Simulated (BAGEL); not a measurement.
# S2 (sulfur dimer): FCI/STO-3G (density fitting with qzvpp-jkfit)

Aim: the vertical ionisation energy of S2 (sulfur dimer) at FCI/STO-3G (density fitting with qzvpp-jkfit), from 2 runs. 

The calculation is run with BAGEL 1.2.2.

**What is known from experiment.**

Reference works put the equilibrium bond length of gaseous S₂ at 1.889 Å [7] and, rounded, 1.89 Å [8]. The harmonic stretching constant is 725.68 cm⁻¹ for ³²S₂ [7], with 725.6 cm⁻¹ also tabulated [8]; both are harmonic constants, not observed fundamentals. For dissociation into two sulfur atoms, compilations give 102.6 kcal/mol at 298 K [4], a figure that recurs as the S–S bond energy [5], and a D₀ of 4.38 eV [6]. D₀ is counted from the lowest vibrational level to ground-state atoms. A well depth calculated without spin-orbit coupling should therefore exceed it by about 0.09 eV, half from zero-point energy and half from the spin-orbit splitting of the atoms. The compiled enthalpy of formation of the gas is 30.80 ± 0.2 kcal/mol at 0 K [1] and 31.02 kcal/mol at 298.15 K, the latter relative to rhombic sulfur [2]; a third table has 129.03 kJ/mol [3], which falls between them. These enthalpies involve the solid element as well as the molecule, so the dissociation energy is the more direct comparison for a molecular calculation.

The first ionisation energy is compiled as 9.36 eV [9] and 9.4 eV [8], while a photoelectron value of 9.38 eV is quoted from earlier work [10]. The compiled electron affinity is 1.66 eV [11]. Double ionisation was measured by electron-ion coincidence spectroscopy on an effusive vapour from heated HgS, with ion selection used to exclude mercury contamination [10]. Spectra taken at photon energies of 40.81 and 90 eV were very similar and place vertical double ionisation at 27.3 ± 0.8 eV, leading to the ¹Σg⁺ state formed by removing the two outermost πg electrons [10]. By comparison with calculations, the next two dication states were assigned as 1 ³Σu⁺, a weak shoulder with an energy of 28.8 ± 0.8 eV, and 1 ³Δu, a stronger peak near 30.0 ± 0.8 eV [10]. In the charge-separated channel, which yields S⁺ + S⁺, the most prominent feature lies at 30.9 ± 0.8 eV and was identified as 1 ³Πg [10]. The error ranges of neighbouring dication states overlap.

Sources

[1] a printed reference work, on enthalpies of formation of small gas molecules
[2] a printed reference work, on heats and free energies of formation of compounds
[3] a printed reference work, on thermochemical and exergy tables of inorganic chemicals
[4] a printed reference work, on bond dissociation energies of gaseous molecules
[5] a printed reference work, on lone pairs, electronegativity and diatomic bond energies
[6] a printed reference work, on spectroscopic constants of diatomic molecules
[7] a printed reference work, on spectroscopic constants of diatomic molecules
[8] a printed reference work, on atomic polarizabilities and spectroscopic constants of diatomic molecules
[9] a printed reference work, on ionic radii, ionisation potentials and electron affinities
[10] "An experimental and theoretical characterization of the electronic structure of doubly ionised disulfur" (2022, doi:10.1038/s41598-022-16327-8)
[11] a printed reference work, on molecular dipole moments, polarizabilities and electron affinities

This is context; the session makes no direct comparison.

## Step 1: The system as given

The species is S2 (2 atoms), meant as a triplet with charge 0. As SMILES, `S=S`. Geometry: the measured bond length.

Bond lengths: S1–S2 1.889 Å.

## Step 2: The energy at FCI/STO-3G (density fitting with qzvpp-jkfit)

input.json reads:

```json
{ "bagel" : [

{
  "title" : "molecule",
  "basis" : "sto-3g",
  "df_basis" : "qzvpp-jkfit",
  "angstrom" : "true",
  "geometry" : [
    { "atom" : "S", "xyz" : [       0.000000,       0.000000,       0.000000 ] },
    { "atom" : "S", "xyz" : [       0.000000,       0.000000,       1.889200 ] }
  ]
},

{ "title" : "hf" },

{ "title" : "fci", "nstate" : 1, "ncore" : 10, "nspin" : 2 }

]}
```

The run is started by

```bash
$ BAGEL_NUM_THREADS=1 BAGEL input.json > input.out
```

What it wrote:

```text
* using 1 threads per process

  ===============================================================
  ===============================================================

  *** Geometry ***

  { "atom" : "S", "xyz" : [      0.000000,      0.000000,      0.000000 ] },
  { "atom" : "S", "xyz" : [      0.000000,      0.000000,      3.570071 ] },

  Number of auxiliary basis functions:      256

  Since a DF basis is specified, we compute 2- and 3-index integrals:
    o Being stored without compression. Storage requirement is 0.001 GB

  Number of basis functions:       18
  Number of electrons      :       32

    * METHOD: MOLECULE                             0.05

  *** RHF ***

  === Nuclear Repulsion ===
    71.7072654730

      * DIIS with orbital gradients will be used.

  === RHF iteration (sto-3g) ===
      0       -786.26193620          0.00394456           0.00
      1       -786.26425953          0.00061505           0.00
      2       -786.26435547          0.00004867           0.00
      3       -786.26435611          0.00000035           0.00
      4       -786.26435611          0.00000001           0.00
      5       -786.26435611          0.00000000           0.00
    * SCF iteration converged.

    * Permanent dipole moment:
           (   -0.000000,    -0.000000,    -0.000000) a.u.

    * METHOD: HF                                   0.06

  ---------------------------
        FCI calculation
  ---------------------------

  Performs exactly the same way as Knowles & Handy 1984 CPL

  o alpha-beta strings
      length:            64
  o size of the space
      determinant space:  448
      spin-adapted space: 378

  o single displacement lists (alpha)
      length:           112
  o single displacement lists (beta)
      length:          1120

     guess   0:   closed 11111...             open .....11.

  === FCI iteration ===

      0  0      -786.31898335     1.33e-02      0.00
      1  0      -786.38483689     3.98e-03      0.00
      2  0      -786.38941170     1.07e-03      0.00
      3  0      -786.38970891     2.49e-04      0.00
      4  0      -786.38973242     7.25e-05      0.00
      5  0      -786.38973432     1.91e-05      0.00
      6  0      -786.38973444     3.13e-06      0.00
      7  0      -786.38973444     6.48e-07      0.00
      8  0      -786.38973444     1.06e-07      0.00
      9  0      -786.38973444     1.76e-08      0.00
     10  0      -786.38973444     3.03e-09      0.00
     11  0      -786.38973444     3.81e-10      0.00
     12  0 *    -786.38973444     4.98e-11      0.00

     * ci vector, state   0, <S^2> = 2.0000
       22222aa.     0.9628762423
       22a2a22.    -0.1822900694
       222baa2a     0.0846766998
       22ab22aa    -0.0846082758
       222.2aa2    -0.0721346402
       222aaa2b     0.0720409417
       22aa22ab     0.0719642209

    * METHOD: FCI                                  0.01

  ===============================================================
```

Wall time 0.46 s (1 thread of Intel Xeon Platinum 8259CL at 2.50GHz (Skylake/Cascade Lake), shared host); peak memory 0.14 GiB.

## Step 3: The doublet cation at the same level

input.json reads:

```json
{ "bagel": [

{
  "title": "molecule",
  "basis": "sto-3g",
  "df_basis": "qzvpp-jkfit",
  "angstrom": true,
  "geometry": [
    { "atom": "S", "xyz": [    0.000000,    0.000000,    0.000000 ] },
    { "atom": "S", "xyz": [    0.000000,    0.000000,    1.889200 ] }
  ]
},
{ "title": "hf", "charge": 2 },
{ "title": "fci", "nstate": 1, "charge": 1, "ncore": 10, "nspin": 1 }

]}
```

The run is started by

```bash
$ BAGEL_NUM_THREADS=1 BAGEL input.json > input.out
```

What it wrote:

```text
* using 1 threads per process

  ===============================================================
  ===============================================================

  *** Geometry ***

  { "atom" : "S", "xyz" : [      0.000000,      0.000000,      0.000000 ] },
  { "atom" : "S", "xyz" : [      0.000000,      0.000000,      3.570071 ] },

  Number of auxiliary basis functions:      256

  Since a DF basis is specified, we compute 2- and 3-index integrals:
    o Being stored without compression. Storage requirement is 0.001 GB

  Number of basis functions:       18
  Number of electrons      :       32

    * METHOD: MOLECULE                             0.05

  *** RHF ***

  === Nuclear Repulsion ===
    71.7072654730

      * DIIS with orbital gradients will be used.

  === RHF iteration (sto-3g) ===
      0       -785.46753237          0.00757103           0.00
      1       -785.47707592          0.00123953           0.00
      2       -785.47752282          0.00012943           0.00
      3       -785.47752760          0.00000073           0.00
      4       -785.47752760          0.00000001           0.00
      5       -785.47752760          0.00000000           0.00
    * SCF iteration converged.

    * Permanent dipole moment:
           (   -0.000000,    -0.000000,     0.000000) a.u.

    * METHOD: HF                                   0.05

  ---------------------------
        FCI calculation
  ---------------------------

  Performs exactly the same way as Knowles & Handy 1984 CPL

  o alpha-beta strings
      length:            84
  o size of the space
      determinant space:  1568
      spin-adapted space: 1008

  o single displacement lists (alpha)
      length:           504
  o single displacement lists (beta)
      length:          1120

     guess   0:   closed 11111...             open .....1..

  === FCI iteration ===

      0  0      -786.07456140     9.82e-03      0.00
      1  0      -786.18547848     4.16e-03      0.00
      2  0      -786.20399521     1.32e-03      0.00
      3  0      -786.20567025     5.19e-04      0.00
      4  0      -786.20603185     2.06e-04      0.00
      5  0      -786.20607595     5.74e-05      0.00
      6  0      -786.20607903     1.80e-05      0.00
      7  0      -786.20607936     6.00e-06      0.00
      8  0      -786.20607939     3.03e-06      0.00
      9  0      -786.20607940     1.07e-06      0.00
     10  0      -786.20607940     2.73e-07      0.00
     11  0      -786.20607940     6.59e-08      0.00
     12  0      -786.20607940     1.58e-08      0.00
     13  0      -786.20607940     4.10e-09      0.00
     14  0      -786.20607940     1.06e-09      0.00
     15  0      -786.20607940     3.71e-10      0.00
     16  0      -786.20607940     1.66e-10      0.00
     17  0 *    -786.20607940     4.90e-11      0.00

     * ci vector, state   0, <S^2> = 0.7500
       22222a..     0.9310832923
       2222.a2.     0.2324981804
       222ab2a.    -0.1435150087
       22ba22.a     0.0805888658
       222aa2b.    -0.0786864628
       22.22a.2     0.0705329914
       22b2aaba    -0.0659307607
       222ba2a.    -0.0648285460
       22aa22.b    -0.0632191661
       22a2baab    -0.0565225866
       22ba.22a    -0.0526621730

    * METHOD: FCI                                  0.02

  ===============================================================
```

Run time: 0.44 s. Hardware: 1 thread of Intel Xeon Platinum 8259CL at 2.50GHz (Skylake/Cascade Lake), shared host; peak memory 0.14 GiB.

## Step 4: Summary of results

Level: FCI/STO-3G (density fitting with qzvpp-jkfit), 10 core orbitals frozen.

| quantity | value |
| --- | --- |
| triplet S2: total energy | -786.38973 Eh |
| doublet cation: total energy | -786.20608 Eh |
| vertical ionisation energy (to the doublet cation) | 4.998 eV |

In words: Removing an electron at fixed nuclei costs 5.00 eV (115 kcal/mol). In a minimal basis such a difference can be off by several eV, whatever the method.
